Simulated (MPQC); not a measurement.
# CO (carbon monoxide): HF/aug-cc-pCVDZ

Aim: the vertical singlet–triplet gap of CO (carbon monoxide) at HF/aug-cc-pCVDZ, from 2 runs. 

The calculation is run with MPQC 2.3.1.

2 further runs of the same task are left out: 2 set aside as unsound or not needed.

**Experimental background.**

The most precise values are for electronically excited states of the gas, and each belongs to one isotopologue and one vibrational level. Term energies are counted from the lowest rovibrational level of $X\,^1\Sigma^+$.

For $^{13}\mathrm{C}^{17}\mathrm{O}$, Fourier-transform emission and vacuum-ultraviolet absorption spectra place the $v=0$ levels of $A\,^1\Pi$, $B\,^1\Sigma^+$ and $C\,^1\Sigma^+$ at $64757.7221 \pm 0.0010$, $86917.1236 \pm 0.0014$ and $91918.9416 \pm 0.0017\ \mathrm{cm^{-1}}$, the errors being one standard deviation of the fit only [3]. The absolute accuracy of the $B$ and $C$ energies is no better than $0.04\ \mathrm{cm^{-1}}$. The energy of $A\,^1\Pi$ between potential minima lies roughly $300\ \mathrm{cm^{-1}}$ above its $v=0$ term value, because the zero-point energy falls on excitation.

For $^{12}\mathrm{C}^{16}\mathrm{O}$, absorption and laser data give $A\,^1\Pi$ levels at $67675.9408 \pm 0.0006$ ($v=2$), $69088.368 \pm 0.018$ ($v=3$) and $70465.956 \pm 0.007\ \mathrm{cm^{-1}}$ ($v=4$) [6]. The successive spacings, $1412.43$ and $1377.59\ \mathrm{cm^{-1}}$, test an anharmonic potential curve rather than a harmonic frequency.

All these $A\,^1\Pi$ energies are deperturbed: the mixing with neighbouring states has been removed in a fit. They therefore compare with a calculation of the uncoupled state, not directly with observed lines. The mixing matters, since $I\,^1\Sigma^-$ ($v=3$) lies at $67696.79 \pm 0.03\ \mathrm{cm^{-1}}$ [6], only $21\ \mathrm{cm^{-1}}$ above $A\,^1\Pi$ ($v=2$).

The rotational constants of $^{13}\mathrm{C}^{17}\mathrm{O}$ include $1.493035 \pm 0.000018$ and $1.472586 \pm 0.000016\ \mathrm{cm^{-1}}$ for deperturbed $A\,^1\Pi$ with $v=0$ and $1$, and $1.8132349 \pm 0.0000093$ and $1.8095821 \pm 0.0000082\ \mathrm{cm^{-1}}$ for the $v=0$ levels of $B\,^1\Sigma^+$ and $C\,^1\Sigma^+$ [3]. They are to be compared with calculated $B_v$, using the masses of this isotopologue, and not with $B_e$.

For $d\,^3\Delta$ ($v=4$) in $^{12}\mathrm{C}^{16}\mathrm{O}$, absorption by gas at 900 K gives a spin-orbit constant of $-16.52 \pm 0.01\ \mathrm{cm^{-1}}$ and a spin-spin constant of $1.15 \pm 0.03\ \mathrm{cm^{-1}}$, from a fit that held the $A\,^1\Pi$ term energies and rotational constants at earlier values [1]. Both are effective parameters of that fit.

Higher up, laser photodissociation of $^{13}\mathrm{C}^{16}\mathrm{O}$ in a supersonic beam gives a band head at $107201.3 \pm 1.5\ \mathrm{cm^{-1}}$ for the $(5p\sigma)\,^1\Sigma^+$ state and an $R(0)$ line at $107291.4 \pm 1.5\ \mathrm{cm^{-1}}$ for $(5p\pi)\,^1\Pi$, both with $v'=0$ [5]. Neither is a vertical excitation energy.

The thermochemical values come from reference works and serve as general checks. At 298 K they are a formation enthalpy of $-110.54\ \mathrm{kJ/mol}$ [2], a combustion enthalpy of $-283.0\ \mathrm{kJ}$ per mole of CO [8] and a dissociation enthalpy of $256.9\ \mathrm{kcal/mol}$ [4], which is not a well depth. The standard entropy is $197.6\ \mathrm{J/(mol\,K)}$ [7].

The stretching band at $2090\ \mathrm{cm^{-1}}$ belongs to $\mathrm{C}^{18}\mathrm{O}$ formed in an electron-irradiated $^{13}\mathrm{C}^{18}\mathrm{O}{:}\mathrm{CS_2}$ ice at 7 K [9]. It is an anharmonic fundamental of a molecule in a solid, and so only an approximate guide to the free one.

Sources

[1] "VUV-synchrotron absorption studies of N$_2$ and CO at 900 K" (2015, arXiv:1501.03195)
[2] a printed reference work, on heat capacity and heats of formation for combustion
[3] "Fourier-transform spectroscopy of $^{13}$C$^{17}$O and deperturbation analysis of the A$^1\Pi$ ($\nu$ = 0 - 3) levels" (2022, arXiv:2204.11466)
[4] a printed reference work, on bond dissociation energies of gaseous molecules
[5] "Strong and selective isotope effect in the vacuum ultraviolet photodissociation branching ratios of carbon monoxide" (2019, doi:10.1038/s41467-019-11086-z)
[6] "Spectroscopy and perturbation analysis of the CO A$^1\Pi-$X$^1\Sigma^+$ (2,0), (3,0) and (4,0) bands" (2015, arXiv:1510.02509)
[7] a printed reference work, on thermochemical and physical properties of inorganic compounds
[8] a printed reference work, on standard thermochemical data of inorganic and organic substances
[9] "Ice origins of OCS and chemistry of CS2-bearing ice mantles" (2024, arXiv:2410.07736)

The runs below aren't set against these values.

## 1. The molecule

CO: 2 atoms, total charge 0, spin state singlet. As SMILES, `[C-]#[O+]`. The shape is that of a PBE0-D4/def2-TZVP optimisation.

Bond lengths: C1–O2 1.123 Å.

## 2. The energy at HF/aug-cc-pCVDZ

mol.in reads:

```
% CO
checkpoint: no
optimize: no
symmetry: auto
molecule: (bohr)
  C      0.90687957    -0.29309652     0.46714030
  O     -0.90687957     0.29309652    -0.46714030
basis: aug-cc-pCVDZ
charge: 0
method: RHF
memory: 1000000000
```

Command:

```
$ mpqc mol.in > mol.out
```

What it wrote:

```text
MPQC: Massively Parallel Quantum Chemistry
[...]
      CLSCF::init: total charge = 0
[...]
      nbasis = 10
[...]
      iter     1 energy = -111.0483103595 delta = 6.33557e-01
[...]
  LUMO is     2  B2 =   0.079424
  total scf energy = -112.7557352328
Value of the MolecularEnergy: -112.7557352328
[...]
      symmetry = c2v
[...]
```

It took 0.72 s on 1 thread of Arm Neoverse V2, shared host.

## 3. The triplet

mol.in reads:

```
% job: CO
basis: aug-cc-pCVDZ
checkpoint: no
symmetry: auto
molecule: (bohr)
  C  0.90687957 -0.29309652 0.46714030
  O  -0.90687957 0.29309652 -0.46714030
memory: 1000000000
multiplicity: 3
method: UHF
optimize: no
```

Command:

```
$ mpqc mol.in > mol.out
```

What it wrote:

```text
MPQC: Massively Parallel Quantum Chemistry
[...]
      USCF::init: total charge = 0
[...]
      iter     1 energy = -110.6304022937 delta = 6.18571e-01
[...]
  <S^2>      = 2.001174
  total scf energy = -112.5587411734
Value of the MolecularEnergy: -112.5587411734
[...]
      symmetry = c2v
[...]
      nbasis = 54
[...]
    nalpha = 8
    nbeta = 6
[...]
```

Wall time 1.3 s (1 thread of Arm Neoverse V2, shared host).

## 4. Summary of results

Level: HF/aug-cc-pCVDZ.

| quantity | value |
| --- | --- |
| singlet: total energy | -112.75574 Eh |
| singlet: HOMO energy | -15.08 eV |
| singlet: LUMO energy | 2.16 eV |
| singlet: HOMO–LUMO gap | 17.24 eV |
| triplet: total energy | -112.55874 Eh |
| triplet: ⟨S²⟩ | 2.001 |
| vertical energy of the triplet above the singlet | 5.360 eV |

**Reading.** At this shape the triplet lies 5.36 eV (124 kcal/mol) above the singlet.
